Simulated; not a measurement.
# Pb2Au: from the listed structure to its properties, part 2 of 2

Aim: for Pb2Au, relax cell and atoms, see whether it has a gap, which orbitals make up the states near it and how charge is shared and compare with the cell as listed.

DFT PBEsol, scalar-relativistic, plane waves, PAW. Earlier steps stand in the parts before.

**4. Bands, states and charges**

The input, input.yaml:

```yaml
crystal:
  lattice:
    - [-3.6632606107, 3.6632606107, 2.8331955948]
    - [3.6632606107, -3.6632606107, 2.8331955948]
    - [3.6632606107, 3.6632606107, -2.8331955948]
  atoms:
    - { symbol: Pb, position: [0.1587345083, 0.6587345083, 0.8174690166] }
    - { symbol: Pb, position: [0.6587345083, 0.8412654917, 0.5] }
    - { symbol: Pb, position: [0.8412654917, 0.3412654917, 0.1825309834] }
    - { symbol: Pb, position: [0.3412654917, 0.1587345083, 0.5] }
    - { symbol: Au, position: [0.75, 0.75, 0.0] }
    - { symbol: Au, position: [0.25, 0.25, 0.0] }
basis:
  ecutwfc: 420
kpoints:
  mp_grid: { grid: [8, 8, 8] }
  band_path:
    path:
      - [[0.0, 0.0, 0.0], [0.0, 0.0, 0.5], [-0.5, 0.5, 0.5], [0.0, 0.0, 0.0], [0.39954004, 0.39954004, -0.39954004]]
      - [[-0.39954004, 0.60045996, 0.39954004], [-0.5, 0.5, 0.5]]
      - [[0.0, 0.0, 0.5], [0.25, 0.25, 0.25], [0.0, 0.5, 0.0], [0.0, 0.0, 0.0]]
    npoints: 14
hamiltonian:
  xc: pbesol
scf:
  occupations: { method: gaussian, width: 0.1 }
  n_extra_bands: 15
output:
  forces: true
  stress: true
  eigenvalues: true
  populations: true
  dos: { projected: true, de: 0.02, nscf_kmesh: { grid: [12, 12, 12] } }
  bader: true
```

The run is started by

```
$ dft run input.yaml --threads 1 --pin off --max-ram 2560MiB --backend cpu --events-out ev --progress --plain --runs-dir out
```

What it wrote:

```text
Warning: RAYON_NUM_THREADS=1 ignored (pool sized by the plan → 1); use --threads N
scf.n_extra_bands = 15 over 47 filled bands (N_el = 94.0): the run solves 62 bands
Engine: dft, aarch64-unknown-linux-gnu
Pseudopotentials: kind: paw
Pseudopotential: Pb, paw, valence charge 14, recommended cutoff 420 eV (normal), Pb.paw
Pseudopotential: Au, paw, valence charge 19, recommended cutoff 420 eV (normal), Au.paw
Functional definition: PBEsol
  exchange = pbesol_x
  correlation = pbesol_c
Crystal: 6 atoms, lattice volume = 152.080 Å³
Basis set: ecut = 420 eV, 2961 PW (Γ), exchange–correlation on 80×80×80 points (8 copies of the dense FFT grid, shifted against one another)
Bands: 62, of which v1, the nominal top of the filled ones, is band 47 counted from 1 (46 counted from 0)
Symmetry: 16 space group operations
Space group: I4/mcm (ITA 140), of the structure as read, at distance tolerance 5.3e-5 Å
k-points: 59 of 512
Non-local potential: Pb, projectors of the file, l = 0: 2, l = 1: 2, l = 2: 2, l = 3: 2
Non-local potential: Au, projectors of the file, l = 0: 3, l = 1: 2, l = 2: 2, l = 3: 1
PAW form: soft (Blöchl's): semilocal exchange-correlation on the pseudo side does not see the compensation charge
PAW frozen core: Pb, regenerated for the run's functional, and the local potential with it (the file was generated under x = pbe(κ = 0.804, μ = 0.2195149727645171), c = pbe(β = 0.06672455060314922))
PAW frozen core: Au, regenerated for the run's functional, and the local potential with it (the file was generated under x = pbe(κ = 0.804, μ = 0.2195149727645171), c = pbe(β = 0.06672455060314922))
PAW one-centre angular grid: Pb, 590 points (default); XC on 64 Gauss nodes
PAW one-centre angular grid: Au, 590 points (default); XC on 64 Gauss nodes
Initial density: superposition of atomic densities (neutral atoms: chi_scale 0, normalization atom), corrected by the library's trained network
Initial wavefunctions: pseudopotential atomic-orbital guess
Functional: x = pbesol(κ = 0.804, μ = 0.12345679012345678), c = pbesol(β = 0.046)
SCF iter   1: F=—  HF=-73034.439680 eV  |F-HF|=—  |Δ(HF+E_count)|=         —  Δρ=2.95e-3  dr2=1.18e-2  ethr=1.77e-3  ⟨swp⟩=8.5  Hψ=17240  notcnv=0  defer=194
preconditioner: auto → Kerker (q_TF=auto, 2.518 Å⁻¹)  [metal: Δε(μ)=0.050 eV  Ē_g=15.911 eV  σ=0.100 eV  W_gap=0.27  n_scr=38 (ndim 8)  ℏωp=26.6 eV  f_vac=0.000  D(μ)=2.15/eV (n_scr^D=12)]
SCF iter   2: F=—  HF=-73034.438844 eV  |F-HF|=—  |Δ(HF+E_count)|=   8.35e-4  Δρ=1.51e-3  dr2=4.35e-3  ethr=1.26e-5  ⟨swp⟩=2.4  Hψ=6478  notcnv=0  defer=209
SCF iter   3: F=—  HF=-73034.437605 eV  |F-HF|=—  |Δ(HF+E_count)|=   1.24e-3  Δρ=3.84e-4  dr2=6.36e-4  ethr=4.63e-6  ⟨swp⟩=2.0  Hψ=5330  notcnv=0  defer=209
SCF iter   4: F=—  HF=-73034.437472 eV  |F-HF|=—  |Δ(HF+E_count)|=   1.34e-4  Δρ=1.47e-4  dr2=1.09e-4  ethr=6.76e-7  ⟨swp⟩=2.3  Hψ=4168  notcnv=0  defer=209
SCF iter   5: F=—  HF=-73034.437441 eV  |F-HF|=—  |Δ(HF+E_count)|=   3.09e-5  Δρ=3.94e-5  dr2=4.95e-6  ethr=1.16e-7  ⟨swp⟩=2.0  Hψ=3823  notcnv=0  defer=209
SCF iter   6: F=—  HF=-73034.437453 eV  |F-HF|=—  |Δ(HF+E_count)|=   1.20e-5  Δρ=1.42e-5  dr2=3.03e-7  ethr=5.26e-9  ⟨swp⟩=2.0  Hψ=4442  notcnv=0  defer=209
SCF iter   7: F=-73034.437453 eV  HF=-73034.437453 eV  |F-HF|=1.19e-8  |Δ(HF+E_count)|=   7.40e-8  Δρ=2.74e-6  dr2=2.63e-8  ethr=1.06e-10  ⟨swp⟩=13.3  Hψ=19469  notcnv=0
SCF 1 converged in 7 iterations: F = -73034.437453 eV  dr2 = 2.63e-8
NSCF: frozen V_eff on 115 k-points
NSCF: frozen V_eff on 163 k-points
SCF converged after 7 iterations
Free energy (F): -73034.437453 eV
Harris-Foulkes:  -73034.437453 eV  (|F-HF|=1.19e-8)
Internal energy: -73034.426664 eV  (E = F + TS)
E sigma→0 (E₀):  -73034.432058 eV
Entropy (-TS):   -0.010788 eV (-1.798 meV/atom)
Fermi energy:    13.229995 eV
--- Per-component energies (eV) ---
  E_band       = -717.771560
  E_kinetic    = 2368.237435
  E_local      = -8981.569065  (includes V_loc(G=0)·N_el)
  E_nonlocal   = 1560.075833
  E_hartree    = 3743.685941
  E_xc         = -1330.946164
  E_vxc        = -1082.478187  (∫ρ·V_xc dr)
  E_paw        = -60153.973566  (= ΣΔE_a)
  E_vpaw       = -2069.405165  (= ΣTr[D̂ρ^β])
  E_aug_tail   = 0.002814  (compensation charges beyond the density's cutoff)
  E_ewald      = -10240.807317
  E_core_change = 0.867425  (= ΣΔE_core)
  E_smearing   = -0.010788  (= −TS)
  E_closure    = -0.000000  (closes the sum)
  Σ components = -73034.437453   (vs F -73034.437453, Δ=0.00e0)
--- Forces (eV/Å), atoms counted from 1 ---
  atom   1  Pb    -0.00053161    -0.00053161     0.00000000
  atom   2  Pb     0.00053161    -0.00053161    -0.00000000
  atom   3  Pb     0.00053161     0.00053161     0.00000000
  atom   4  Pb    -0.00053161     0.00053161    -0.00000000
  atom   5  Au     0.00000000     0.00000000     0.00000000
  atom   6  Au     0.00000000     0.00000000     0.00000000
  max |Σ_I F_I| component: 6.94e-18 eV/Å
--- Stress (GPa, compression-positive) ---
       -0.018577       0.000000       0.000000
        0.000000      -0.018577      -0.000000
       -0.000000      -0.000000       0.028540
  P = ⅓ Tr σ = -0.0029 GPa (-0.029 kbar)
--- Band table (eV; the first three rows and the last of 59) ---
  k-point 0: bands = ["-92.5396", "-92.5343", "-44.0082", "-43.9282", "-43.9282", "-43.9157", "-43.9157", "-43.8655", "-3.7293", "-3.6957", "-3.6761", "-3.6761", "-3.6606", "-3.6511", "-3.6511", "-3.6281", "-3.6263", "-3.6056", "-3.5565", "-3.5327", "-3.5327", "-3.5208", "-3.5062", "-3.5062", "-3.4831", "-3.4831", "-3.4738", "-3.4292", "1.6331", "4.9217", "5.8328", "5.8328", "7.0705", "8.4310", "8.5351", "8.5351", "8.7982", "9.1444", "9.2034", "9.6739", "9.9140", "9.9140", "10.2017", "11.6631", "11.6631", "11.7726", "11.7726", "11.8225", "12.2034", "13.3049", "14.6103", "15.1145", "16.7957", "16.9089", "16.9089", "20.2895", "21.8076", "21.8076", "22.3819", "23.6041", "23.7048", "23.7048"]
  k-point 1: bands = ["-92.5396", "-92.5343", "-44.0082", "-43.9282", "-43.9282", "-43.9157", "-43.9157", "-43.8655", "-3.7232", "-3.7210", "-3.6825", "-3.6712", "-3.6707", "-3.6524", "-3.6439", "-3.6247", "-3.6124", "-3.5990", "-3.5603", "-3.5504", "-3.5292", "-3.5076", "-3.5063", "-3.4949", "-3.4872", "-3.4866", "-3.4713", "-3.4277", "1.7261", "4.8346", "5.7070", "5.8719", "7.0450", "8.2050", "8.3656", "8.7588", "8.8254", "9.0859", "9.1963", "9.5339", "9.9091", "9.9203", "10.3818", "11.1357", "11.3785", "11.8204", "11.9127", "12.5806", "12.6582", "13.7349", "14.5860", "14.7552", "15.8524", "17.6755", "17.9014", "20.0273", "20.8071", "21.6380", "21.9150", "22.7370", "23.2032", "23.6291"]
  k-point 2: bands = ["-92.5396", "-92.5343", "-44.0082", "-43.9282", "-43.9282", "-43.9157", "-43.9157", "-43.8655", "-3.7454", "-3.7178", "-3.7064", "-3.6714", "-3.6588", "-3.6586", "-3.6556", "-3.6148", "-3.5944", "-3.5770", "-3.5752", "-3.5647", "-3.5182", "-3.5116", "-3.4989", "-3.4943", "-3.4912", "-3.4716", "-3.4693", "-3.4232", "2.0022", "4.4643", "5.4952", "5.9750", "7.0170", "7.9790", "8.2221", "8.8765", "8.8989", "8.8992", "9.1284", "9.3907", "9.8961", "9.9250", "10.6411", "10.8468", "10.9129", "11.7878", "12.3612", "13.0316", "13.6702", "14.3852", "14.6388", "15.2526", "15.4116", "18.1511", "18.5265", "19.2630", "20.1348", "20.8737", "21.0299", "21.7938", "22.3264", "23.0570"]
  k-point 58: bands = ["-92.5396", "-92.5343", "-44.0082", "-43.9283", "-43.9283", "-43.9157", "-43.9157", "-43.8655", "-3.7874", "-3.7489", "-3.7394", "-3.6663", "-3.6399", "-3.6399", "-3.6259", "-3.6259", "-3.6018", "-3.5987", "-3.5987", "-3.5740", "-3.5421", "-3.5366", "-3.4993", "-3.4559", "-3.4383", "-3.4383", "-3.4220", "-3.4220", "4.1236", "4.1241", "4.1241", "5.5447", "6.1070", "7.7486", "7.7486", "7.8170", "8.0018", "8.6459", "8.7888", "9.1783", "9.3610", "9.8795", "9.8795", "11.7287", "12.3878", "14.3057", "14.6982", "14.6982", "15.2773", "15.5465", "15.5465", "16.4960", "16.8748", "16.8748", "18.0030", "18.6730", "19.8320", "19.9116", "19.9116", "20.4955", "20.5225", "20.5225"]
--- Löwdin populations: 6 sites ---
  site symbol       q [e]
     0     Pb     14.1150
     1     Pb     14.1150
     2     Pb     14.1150
     3     Pb     14.1150
     4     Au     18.5882
     5     Au     18.5882
  spilling = 0.003868 (of n_electrons = 94.000000)
--- Bader charges: 6 sites ---
  site symbol  charge [e]  shift [e]
     0     Pb      0.2914     0.0000
     1     Pb      0.2914     0.0000
     2     Pb      0.2914     0.0000
     3     Pb      0.2914     0.0000
     4     Au     -0.5830     0.0000
     5     Au     -0.5828     0.0000
  estimated error of the sums over rays = 3.7e-4 e
```

It took 3.4 min on 1 thread of Arm Neoverse V1, shared host; peak memory 1 GiB.

By site:

```csv
atom,Löwdin electrons,Bader charge (e),Bader volume (Å³)
Pb1,14.12,+0.29,26.6
Pb2,14.12,+0.29,26.6
Pb3,14.12,+0.29,26.6
Pb4,14.12,+0.29,26.6
Au5,18.59,-0.58,22.9
Au6,18.59,-0.58,22.9
```

The Löwdin counts miss 0.36 of the 94 electrons, which the atomic orbitals do not span, so they are no charges.

From bands.tsv, the levels nearest the Fermi level at the path's corners, in eV from the Fermi level:

```
point  band 44  band 45  band 46  band 47  band 48  band 49  band 50  band 51
    Γ    -1.57    -1.57    -1.46    -1.46    -1.41    -1.03     0.07     1.38
    X    -2.26    -1.96    -1.88    -0.88    -0.47     1.49     2.90     3.51
    M    -1.50    -0.84     1.08     1.47     1.47     2.05     2.32     2.32
    Γ    -1.57    -1.57    -1.46    -1.46    -1.41    -1.03     0.07     1.38
    Z    -1.56    -1.23     0.05     0.08     0.08     2.94     3.71     3.71
   Z0    -1.56    -1.23     0.05     0.08     0.08     2.94     3.71     3.71
    M    -1.50    -0.84     1.08     1.47     1.47     2.05     2.32     2.32
    X    -2.26    -1.96    -1.88    -0.88    -0.47     1.49     2.90     3.51
    P    -2.34    -1.64    -1.64     0.37     0.37     1.21     1.21     2.67
    N    -3.38    -1.26    -1.26     0.39     0.39     1.76     1.76     3.46
    Γ    -1.57    -1.57    -1.46    -1.46    -1.41    -1.03     0.07     1.38
```

Counts of states by energy window (eV from the Fermi level), total and by projection:

| from | to | total | Pb 6s | Pb 6p | Au 6s | Au 5d |
| --- | --- | --- | --- | --- | --- | --- |
| -8 | -7 | 1.70 | 1.29 | 0.10 | 0.03 | 0.26 |
| -7 | -6 | 0.93 | 0.06 | 0.11 | 0.16 | 0.59 |
| -6 | -5 | 4.15 | 0.08 | 0.76 | 0.24 | 3.04 |
| -5 | -4 | 10.73 | 0.29 | 1.24 | 0.24 | 8.86 |
| -4 | -3 | 6.09 | 0.36 | 0.60 | 0.24 | 4.84 |
| -3 | -2 | 2.14 | 0.24 | 1.10 | 0.22 | 0.53 |
| -2 | -1 | 3.31 | 0.32 | 2.17 | 0.16 | 0.57 |
| -1 | 0 | 2.65 | 0.30 | 1.82 | 0.17 | 0.25 |
| 0 | 1 | 2.38 | 0.21 | 1.74 | 0.13 | 0.15 |
| 1 | 2 | 2.80 | 0.19 | 1.92 | 0.34 | 0.13 |
| 2 | 3 | 3.18 | 0.09 | 2.24 | 0.37 | 0.12 |
| 3 | 4 | 3.91 | 0.05 | 2.83 | 0.44 | 0.11 |
| 4 | 5 | 4.34 | 0.03 | 3.24 | 0.41 | 0.07 |
| 5 | 6 | 1.73 | 0.01 | 1.06 | 0.11 | 0.01 |

Below -8 eV lie 62 or so more states.

**5. Back to the database's cell**

The input, input.yaml:

```yaml
crystal:
  lattice:
    - [-3.662, 3.662, 2.8275]
    - [3.662, -3.662, 2.8275]
    - [3.662, 3.662, -2.8275]
  atoms:
    - { symbol: Pb, position: [0.158, 0.658, 0.816] }
    - { symbol: Pb, position: [0.658, 0.842, 0.5] }
    - { symbol: Pb, position: [0.842, 0.342, 0.184] }
    - { symbol: Pb, position: [0.342, 0.158, 0.5] }
    - { symbol: Au, position: [0.75, 0.75, 0.0] }
    - { symbol: Au, position: [0.25, 0.25, 0.0] }
basis:
  ecutwfc: 420
kpoints:
  mp_grid: { grid: [8, 8, 8] }
hamiltonian:
  xc: pbesol
scf:
  occupations: { method: gaussian, width: 0.1 }
output:
  forces: true
  stress: true
  eigenvalues: true
  populations: true
```

The run is started by

```
$ dft run input.yaml --threads 1 --pin off --max-ram 2560MiB --backend cpu --events-out ev --progress --plain --runs-dir out
```

What it wrote (excerpt; [...] marks lines left out):

```text
Warning: RAYON_NUM_THREADS=1 ignored (pool sized by the plan → 1); use --threads N
[...]
[... 4 set-up lines as earlier in the session ...]
[...]
Crystal: 6 atoms, lattice volume = 151.670 Å³
Basis set: ecut = 420 eV, 2961 PW (Γ), exchange–correlation on 80×80×80 points (8 copies of the dense FFT grid, shifted against one another)
Bands: 57, of which v1, the nominal top of the filled ones, is band 47 counted from 1 (46 counted from 0)
[... 2 set-up lines as earlier in the session ...]
k-points: 59 of 512
[...]
Free energy (F): -73034.436657 eV
[...]
E sigma→0 (E₀):  -73034.431274 eV
Entropy (-TS):   -0.010768 eV (-1.795 meV/atom)
Fermi energy:    13.281100 eV
[...]
--- Forces (eV/Å), atoms counted from 1 ---
  atom   1  Pb     0.02641885     0.02641885     0.00000000
  atom   2  Pb    -0.02641885     0.02641885    -0.00000000
  atom   3  Pb    -0.02641885    -0.02641885     0.00000000
  atom   4  Pb     0.02641885    -0.02641885    -0.00000000
  atom   5  Au     0.00000000     0.00000000     0.00000000
  atom   6  Au     0.00000000     0.00000000     0.00000000
[...]
--- Stress (GPa, compression-positive) ---
        0.125834       0.000000       0.000000
        0.000000       0.125834       0.000000
       -0.000000      -0.000000       0.190544
  P = ⅓ Tr σ = 0.1474 GPa (1.474 kbar)
--- Band table (eV; the first three rows and the last of 59) ---
[...]
--- Löwdin populations: 6 sites ---
  site symbol       q [e]
     0     Pb     14.1148
     1     Pb     14.1148
     2     Pb     14.1148
     3     Pb     14.1148
     4     Au     18.5880
     5     Au     18.5880
  spilling = 0.003881 (of n_electrons = 94.000000)
```

Run time: 47 s. Hardware: 1 thread of Arm Neoverse V1, shared host; peak memory 0.61 GiB.

Per atom:

| atom | Löwdin electrons |
| --- | --- |
| Pb1 | 14.11 |
| Pb2 | 14.11 |
| Pb3 | 14.11 |
| Pb4 | 14.11 |
| Au5 | 18.59 |
| Au6 | 18.59 |

The Löwdin counts miss 0.36 of the 94 electrons, which the atomic orbitals do not span, so they are no charges.

**6. Atoms relaxed in the listed cell**

input.yaml, as its differences from that of step 5:

```diff
@@ -24,2 +24,5 @@
   eigenvalues: true
-  populations: true
+relax:
+  adjacent_minimum: "off"
+  f_tol: 0.01
+  max_steps: 40
```

The run is started by

```
$ dft run input.yaml --threads 1 --pin off --max-ram 2560MiB --backend cpu --events-out ev --progress --plain --runs-dir out
```

What it wrote (excerpt; [...] marks lines left out):

```text
Warning: output.stress: scf.convergence.dr2_threshold = 1e-7 eV (the SCF's general default) is looser than the 6e-10 eV advised for a printed stress (1e-10 eV for each atom of the cell: 6). What an SCF threshold leaves in a stress goes as its square root, and in the free energy as the [...]
Warning: RAYON_NUM_THREADS=1 ignored (pool sized by the plan → 1); use --threads N
[...]
[... 4 set-up lines as earlier in the session ...]
[...]
Crystal: 6 atoms, lattice volume = 151.670 Å³
Basis set: ecut = 420 eV, 2961 PW (Γ), exchange–correlation on 80×80×80 points (8 copies of the dense FFT grid, shifted against one another)
Bands: 57, of which v1, the nominal top of the filled ones, is band 47 counted from 1 (46 counted from 0)
[... 2 set-up lines as earlier in the session ...]
[...]
  atom   3  Pb    -0.00000715    -0.00000715     0.00000000
  atom   4  Pb     0.00000715    -0.00000715     0.00000000
  atom   5  Au     0.00000000     0.00000000     0.00000000
  atom   6  Au     0.00000000     0.00000000     0.00000000
[...]
--- Stress (GPa, compression-positive) ---
        0.148017       0.000000      -0.000000
        0.000000       0.148017      -0.000000
       -0.000000      -0.000000       0.270585
  P = ⅓ Tr σ = 0.1889 GPa (1.889 kbar)
--- Band table (eV; the first three rows and the last of 59) ---
[...]
--- Relaxed structure (3 steps of the walk, 3 accepted, 0 SCFs on fresh bases) ---
  F+E_penalty+E_count = -73034.43712862 eV   max|allowed force component| = 7.154e-6 eV/Å
  atoms:
    - { symbol: Pb, position: [0.15861012336313343, 0.6586101233631334, 0.8172202467262666] }
    - { symbol: Pb, position: [0.6586101233631334, 0.8413898766368666, 0.5] }
    - { symbol: Pb, position: [0.8413898766368666, 0.3413898766368666, 0.18277975327373325] }
    - { symbol: Pb, position: [0.34138987663686665, 0.15861012336313335, 0.5] }
    - { symbol: Au, position: [0.7499999999999999, 0.7499999999999999, 1.9737887720471607e-20] }
    - { symbol: Au, position: [0.24999999999999997, 0.24999999999999997, 1.9737887720471607e-20] }
```

It took 1.8 min on 1 thread of Arm Neoverse V1, shared host; peak memory 0.63 GiB.

Step by step:

```csv
step,E - E(step 1) (eV/cell),largest force component (eV/Å)
1,0.0000,0.0264
2,-0.0003,0.0155
3,-0.0005,0.0000
```

Step 1 is the start.

**7. Summary of results**

The summary covers parts 1 to 2. Changes of volume or cell count from the first structure of part 1.

| quantity | value |
| --- | --- |
| relaxed cell (conventional) | a = 7.327 Å, b = 7.327 Å, c = 5.666 Å, α = 90.00°, β = 90.00°, γ = 90.00° |
| space group (0.01 Å) | I4/mcm (No. 140) |
| volume | 25.35 Å³/atom |
| formation energy (elements from runs with the same settings, not shown) | -0.08 eV/atom |
| gap | none (metal) |
| states at the Fermi level | 2.16 per eV per cell |
| Bader charges | Pb +0.29, Au -0.58 e |
| listed cell | 0.1 meV/atom above the relaxed cell, 0.1 GPa, gap none (metal) |
| listed cell, atoms relaxed | 0.1 meV/atom above the relaxed cell, 0.2 GPa, gap none (metal) |

In words: The volume hardly moved (+0.3 %). A measured lattice constant a of Pb2Au is 7.325 Å (a printed reference work, monograph); the calculated 7.327 Å misses it by 0.0 %. That is the cell relaxed with PBEsol, without thermal expansion or zero-point motion. It comes out metallic. Of the projected weight within 0.25 eV of the Fermi level, the largest part is Pb 6p (77 %). Bader charges reach 0.6 e, so charge transfer in this metal is moderate. Held at the listed cell, the crystal is under 0.2 GPa and lies 0.1 meV/atom higher. Spin-orbit coupling is left out, which matters for the bands of Au, Pb.
